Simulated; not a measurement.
# TiO2: response to strain, part 2 of 2

Aim: deform TiO2 (zz strain of +2 %) and compute stress, forces and field gradients with LAPW, PAW and all-electron datasets made for the crystal.

DFT PBE; a database cell (COD). «Crystal datasets» are all-electron PAW datasets made for this crystal. The steps go on from the part before.

**5. All-electron PAW on datasets made for the crystal**

The input, input.yaml:

```yaml
crystal:
  lattice:
    - [-1.8925, 1.8925, 4.85214]
    - [1.8925, -1.8925, 4.85214]
    - [1.8925, 1.8925, -4.85214]
  atoms:
    - { symbol: Ti, position: [0.0, 0.0, 0.0] }
    - { symbol: Ti, position: [0.75, 0.25, 0.5] }
    - { symbol: O, position: [0.2066, 0.2066, 0.0] }
    - { symbol: O, position: [0.9566, 0.4566, 0.5] }
    - { symbol: O, position: [0.5434, 0.0434, 0.5] }
    - { symbol: O, position: [0.7934, 0.7934, 0.0] }
kpoints:
  mp_grid: { grid: [13, 13, 13] }
scf:
  occupations: { method: fermi_dirac, width: 0.08 }
hamiltonian:
  xc: pbe
  pseudopotentials: { kind: all_electron, datasets: crystal }
output:
  forces: true
  stress: true
  eigenvalues: true
  efg: { contact_densities: true }
```

On the command line:

```sh
dft run input.yaml --threads 2 --pin off --max-ram 6144MiB --backend cpu --events-out ev --progress --plain --runs-dir out
```

Standard output:

```text
basis.fft_grid_basis auto: the FFT boxes are laid along the combinations [[1, 0, 1], [0, 1, 1], [0, 0, 1]] of the cell's own vectors, 3.785, 3.785 and 5.541 Å long. The dense box has 27×27×40 points. Along the cell's own vectors, as sized, it would have 40×40×40, 2.19 times as many. Of the 16 symmetry operations that the crystal satisfies within crystal.symmetry.tolerance (time reversal apart; of a slab, those that keep its plane) the dense box along the cell's own vectors carries 16, and the one as laid loses 14 of those. basis.fft_grid_basis: typed keeps the cell's own vectors: state it where this run's energies or levels are differenced outside the engine with another run's, or held beside a run that keeps those vectors.
hamiltonian.pseudopotentials.datasets: crystal makes datasets for this crystal and solves the spheres of its atoms anew in each pass: cutoff 460.0 eV, the density's 1840.0 eV; for an error of 0.50 meV an atom under PBE, 3.0 meV for the cell; an energy difference from a run of another recipe may be off by several times the error for the cell, under r2SCAN by more, where some 0.1 meV an atom stays at smaller errors; O in spheres of 0.900 Å, 6 of its electrons in bands; Ti in spheres of 1.037 Å, 12 of its electrons in bands
Engine: dft
Pseudopotentials: kind: all_electron
Pseudopotential: Ti, paw, valence charge 12, recommended cutoff 460 eV (normal), Koelling and Harmon's equation, gaussian nucleus
Pseudopotential: O, paw, valence charge 6, recommended cutoff 460 eV (normal), Koelling and Harmon's equation, gaussian nucleus
Functional definition: PBE
  parameter kappa = 0.804
  parameter beta = 0.06672455060314922
  exchange = pbe_x(kappa = kappa, mu = beta*pi^2/3)
  correlation = pbe_c(beta = beta)
Crystal: 6 atoms, lattice volume = 69.513 Å³
Basis set: ecut = 460 eV, 1589 PW (Γ), FFT grids on a1+a3, a2+a3, a3, exchange–correlation on 54×54×80 points (8 copies of the dense FFT grid, shifted against one another)
Bands: 30, of which v1, the nominal top of the filled ones, is band 24 counted from 1 (23 counted from 0)
Symmetry: 16 space group operations
Space group: I41/amd (ITA 141), of the structure as read, at distance tolerance 4.1e-5 Å
k-points: 196 of 2197
Non-local potential: Ti, projectors of the file, l = 0: 2, l = 1: 2, l = 2: 2
Non-local potential: O, projectors of the file, l = 0: 1, l = 1: 2
PAW form: soft (Blöchl's): semilocal exchange-correlation on the pseudo side does not see the compensation charge
PAW one-centre angular grid: Ti, 590 points (default); XC on its mesh's 1857 points in the sphere
PAW one-centre angular grid: O, 110 points (default); XC on its mesh's 1909 points in the sphere
Initial density: superposition of atomic densities (neutral atoms: chi_scale 0, normalization atom)
Initial wavefunctions: pseudopotential atomic-orbital guess
Functional: x = pbe(κ = 0.804, μ = 0.2195149727645171), c = pbe(β = 0.06672455060314922)
iter 1 solved again at ethr=8.63e-2 eV; its pass at ethr=1.00e-1 eV (dr2=4.14e1 eV) is discarded
SCF iter   1: F=—  HF=-54678.134437 eV  |F-HF|=—  |Δ(HF+E_count)|=         —  Δρ=2.48e-1  dr2=4.12e1  ethr=8.63e-2  ⟨swp⟩=2.0  Hψ=27488  notcnv=0
preconditioner: auto → Resta (q_TF=auto, 2.565 Å⁻¹)  ε∞=3.4  [insulator: Δε(μ)=6.368 eV  Ē_g=19.198 eV  σ=0.080 eV  W_gap=1.00  n_scr=22 (ndim 8)  ℏωp=29.5 eV  f_vac=0.000  D(μ)=0.00/eV (n_scr^D=0)  ε∞_Penn≈3.4]
SCF iter   2: F=—  HF=-54669.663417 eV  |F-HF|=—  |Δ(HF+E_count)|=    8.47e0  Δρ=1.25e-1  dr2=7.08e0  ethr=8.59e-2  ⟨swp⟩=4.0  Hψ=16618  notcnv=0
SCF iter   3: F=—  HF=-54668.693879 eV  |F-HF|=—  |Δ(HF+E_count)|=   9.70e-1  Δρ=3.70e-2  dr2=9.59e-1  ethr=1.47e-2  ⟨swp⟩=3.8  Hψ=14352  notcnv=0
SCF iter   4: F=—  HF=-54668.815330 eV  |F-HF|=—  |Δ(HF+E_count)|=   1.21e-1  Δρ=4.48e-2  dr2=1.43e0  ethr=2.00e-3  ⟨swp⟩=4.1  Hψ=17191  notcnv=0
SCF iter   5: F=—  HF=-54668.661156 eV  |F-HF|=—  |Δ(HF+E_count)|=   1.54e-1  Δρ=2.64e-2  dr2=5.25e-1  ethr=2.00e-3  ⟨swp⟩=2.0  Hψ=11760  notcnv=0
iter 6 solved again at ethr=3.32e-5 eV; its pass at ethr=1.09e-3 eV (dr2=1.59e-2 eV) is discarded
SCF iter   6: F=—  HF=-54668.601646 eV  |F-HF|=—  |Δ(HF+E_count)|=   5.95e-2  Δρ=4.88e-3  dr2=1.60e-2  ethr=3.32e-5  ⟨swp⟩=2.0  Hψ=28464  notcnv=0
SCF iter   7: F=—  HF=-54668.599812 eV  |F-HF|=—  |Δ(HF+E_count)|=   1.83e-3  Δρ=7.24e-4  dr2=3.04e-4  ethr=3.32e-5  ⟨swp⟩=3.0  Hψ=11506  notcnv=0
SCF iter   8: F=—  HF=-54668.600092 eV  |F-HF|=—  |Δ(HF+E_count)|=   2.80e-4  Δρ=4.23e-4  dr2=1.34e-4  ethr=6.33e-7  ⟨swp⟩=3.4  Hψ=14676  notcnv=0
SCF iter   9: F=—  HF=-54668.600110 eV  |F-HF|=—  |Δ(HF+E_count)|=   1.75e-5  Δρ=2.54e-4  dr2=4.93e-5  ethr=2.80e-7  ⟨swp⟩=2.2  Hψ=10630  notcnv=0
SCF iter  10: F=—  HF=-54668.599877 eV  |F-HF|=—  |Δ(HF+E_count)|=   2.33e-4  Δρ=3.61e-5  dr2=6.57e-7  ethr=1.03e-7  ⟨swp⟩=3.1  Hψ=12332  notcnv=0
SCF iter  11: F=-54668.599877 eV  HF=-54668.599877 eV  |F-HF|=7.62e-9  |Δ(HF+E_count)|=   8.42e-9  Δρ=5.67e-6  dr2=1.50e-8  ethr=1.37e-9  ⟨swp⟩=3.0  Hψ=12642  notcnv=0
SCF 1 converged in 11 iterations: F = -54668.599878 eV  dr2 = 1.50e-8
  Residual-converged pass: ⟨swp⟩=5.0  Hψ=18497  notcnv=0  max |occ|·‖R‖ = 6.6e-6 eV (tolerance 6.7e-6 eV)  dr2=9.98e-9  dr2_onsite=6.25e-9  max |Δocc| = 7.2e-11
SCF converged after 11 iterations
Free energy (F): -54668.599878 eV
Harris-Foulkes:  -54668.599878 eV  (|F-HF|=7.62e-9)
Internal energy: -54668.599877 eV  (E = F + TS)
E sigma→0 (E₀):  -54668.599878 eV
Entropy (-TS):   -0.000000 eV (-0.000 meV/atom)
Past the cutoff: the bands carry plane waves up to 1.75 times it, of which those up to 1.5 times it add -0.000190 eV an atom, each by itself; the spheres take 0.000139 eV an atom off the energy for waves past 1.75 times it
By the cutoff:   a pressure is off by up to 0.006 GPa (1.2 times the spheres' own share and the shells' term, over an atom's volume, and 0.004 GPa: a bound that held against runs at twice the plane waves)
Past the cutoffs: a stress includes 0.0018 GPa for waves and charges beyond them, in addition to the slope of what the spheres take
In the spheres:  the bands' charges fall short by 3.9e-7 e at most (sound up to 1e-3)
Fermi energy:    8.483571 eV
--- Per-component energies (eV) ---
  The terms above E_closure are by the made datasets' own strengths, without shells solved beside the bands.
--- Forces (eV/Å), atoms counted from 1 ---
  atom   1  Ti    -0.00000000     0.00000000    -0.00000000
  atom   2  Ti     0.00000000     0.00000000     0.00000000
  atom   3  O      0.00000000     0.00000000    -0.02647808
  atom   4  O      0.00000000    -0.00000000    -0.02647808
  atom   5  O     -0.00000000     0.00000000     0.02647808
  atom   6  O     -0.00000000    -0.00000000     0.02647808
  max |Σ_I F_I| component: 1.04e-17 eV/Å
--- Stress (GPa, compression-positive) ---
        1.726471      -0.000000       0.000000
       -0.000000       1.726471      -0.000000
        0.000000      -0.000000       0.695280
  P = ⅓ Tr σ = 1.3827 GPa (13.827 kbar)
--- PAW observables at the nuclei: V_zz in 10²¹ V/m², potentials from the cell's mean, atoms counted from 1 ---
  atom   1  Ti V_zz =    +1.626107   η = 0.0000   by run symmetry: allowed
            electrostatic potential = -2525.180476 V   contact ρ = 56839.533714 e/Å³
  atom   2  Ti V_zz =    +1.626107   η = 0.0000   by run symmetry: allowed
            electrostatic potential = -2525.180476 V   contact ρ = 56839.533714 e/Å³
  atom   3  O  V_zz =    +1.831971   η = 0.4788   by run symmetry: allowed
            electrostatic potential = -623.126669 V   contact ρ = 2157.936930 e/Å³
  atom   4  O  V_zz =    +1.831971   η = 0.4788   by run symmetry: allowed
            electrostatic potential = -623.126669 V   contact ρ = 2157.936928 e/Å³
  atom   5  O  V_zz =    +1.831971   η = 0.4788   by run symmetry: allowed
            electrostatic potential = -623.126669 V   contact ρ = 2157.936930 e/Å³
  atom   6  O  V_zz =    +1.831971   η = 0.4788   by run symmetry: allowed
            electrostatic potential = -623.126669 V   contact ρ = 2157.936928 e/Å³
--- Band table (eV; the first three rows and the last of 196) ---
  k-point 0: bands = ["-49.0717", "-49.0194", "-25.5212", "-25.3025", "-25.3025", "-25.2402", "-25.2402", "-25.1604", "-10.2699", "-9.2505", "-9.1749", "-8.7955", "3.4040", "3.5284", "3.5284", "3.8935", "5.3140", "5.3140", "5.3578", "6.5032", "6.5032", "6.5128", "6.8824", "6.8824", "9.4500", "10.1188", "11.3265"]
  k-point 1: bands = ["-49.0707", "-49.0199", "-25.5205", "-25.3126", "-25.3062", "-25.2460", "-25.2406", "-25.1587", "-10.2138", "-9.2163", "-9.1509", "-8.7800", "3.3968", "3.4010", "3.4585", "3.9009", "5.1921", "5.3748", "5.4316", "6.3644", "6.3860", "6.5391", "6.5894", "6.9606", "9.7134", "10.1629", "11.0361"]
  k-point 2: bands = ["-49.0677", "-49.0214", "-25.5186", "-25.3391", "-25.3163", "-25.2623", "-25.2408", "-25.1563", "-10.0534", "-9.1234", "-9.0826", "-8.7380", "3.1223", "3.2860", "3.3737", "3.9455", "4.8988", "5.3947", "5.5231", "5.9704", "6.0380", "6.1365", "6.6356", "7.0856", "10.2141", "10.2722", "10.6055"]
  k-point 195: bands = ["-49.0458", "-49.0451", "-25.3603", "-25.3469", "-25.3227", "-25.3125", "-25.2193", "-25.2191", "-9.7197", "-9.6872", "-9.0405", "-9.0217", "3.4276", "3.6092", "3.6774", "3.7204", "5.2277", "5.3107", "5.9431", "6.0038", "6.0482", "6.1451", "7.1165", "7.1184", "9.8137", "9.9008", "10.9606"]
```

Run time: 32 s. Hardware: 2 threads of Intel Xeon 6975P-C (Granite Rapids), shared host; peak memory 1.8 GiB.

This run gives: pressure 1.38 GPa; gap on the k mesh 2.14 eV (an odd mesh misses the zone boundary); largest force 0.026 eV/Å; Vzz Ti1 1.63 (η = 0.00), O3 1.83 (η = 0.48) (10²¹ V/m²).

**6. Side by side**

Stress (GPa, compression positive):

```
          method    xx    yy    zz    yz    xz    xy
            LAPW  1.72  1.72  0.69  0.00  0.00  0.00
             PAW  1.70  1.70  0.67  0.00  0.00  0.00
crystal datasets  1.73  1.73  0.70  0.00  0.00  0.00
```

Forces (eV/Å):

```
atom  LAPW x  LAPW y  LAPW z  PAW x  PAW y   PAW z  crystal datasets x  crystal datasets y  crystal datasets z
 Ti1   0.000   0.000   0.000  0.000  0.000   0.000               0.000               0.000               0.000
 Ti2   0.000   0.000   0.000  0.000  0.000   0.000               0.000               0.000               0.000
  O3   0.000   0.000  -0.027  0.000  0.000  -0.030               0.000               0.000              -0.026
  O4   0.000   0.000  -0.027  0.000  0.000  -0.030               0.000               0.000              -0.026
  O5   0.000   0.000   0.027  0.000  0.000   0.030               0.000               0.000               0.026
  O6   0.000   0.000   0.027  0.000  0.000   0.030               0.000               0.000               0.026
```

| method | pressure (GPa) | gap on the k mesh (eV) | largest force (eV/Å) | Vzz Ti1 (10²¹ V/m²) | Vzz O3 (10²¹ V/m²) | SCF cycles, all passes |
| --- | --- | --- | --- | --- | --- | --- |
| LAPW | 1.38 | 2.14 | 0.027 | – | – | 12 |
| PAW | 1.36 | 2.15 | 0.030 | 1.62 | 1.91 | 6 |
| crystal datasets | 1.38 | 2.14 | 0.026 | 1.63 | 1.83 | 11 |

**7. Summary of results**

The summary covers parts 1 to 2.

| quantity | value |
| --- | --- |
| pressure | LAPW 1.38, PAW 1.36, crystal datasets 1.38 GPa |
| largest shear or deviatoric stress (LAPW) | 0.69 GPa |

In words: The largest part of the stress beyond the pressure is 0.69 GPa in size, in the zz component; the atoms are carried along and not relaxed. No run of the undeformed cell stands beside it, so the pressure holds what the given cell had before the change. PAW: stress within 0.03 GPa of LAPW, forces within 3 meV/Å. Crystal datasets: stress within 0.01 GPa of LAPW, forces within 1 meV/Å.
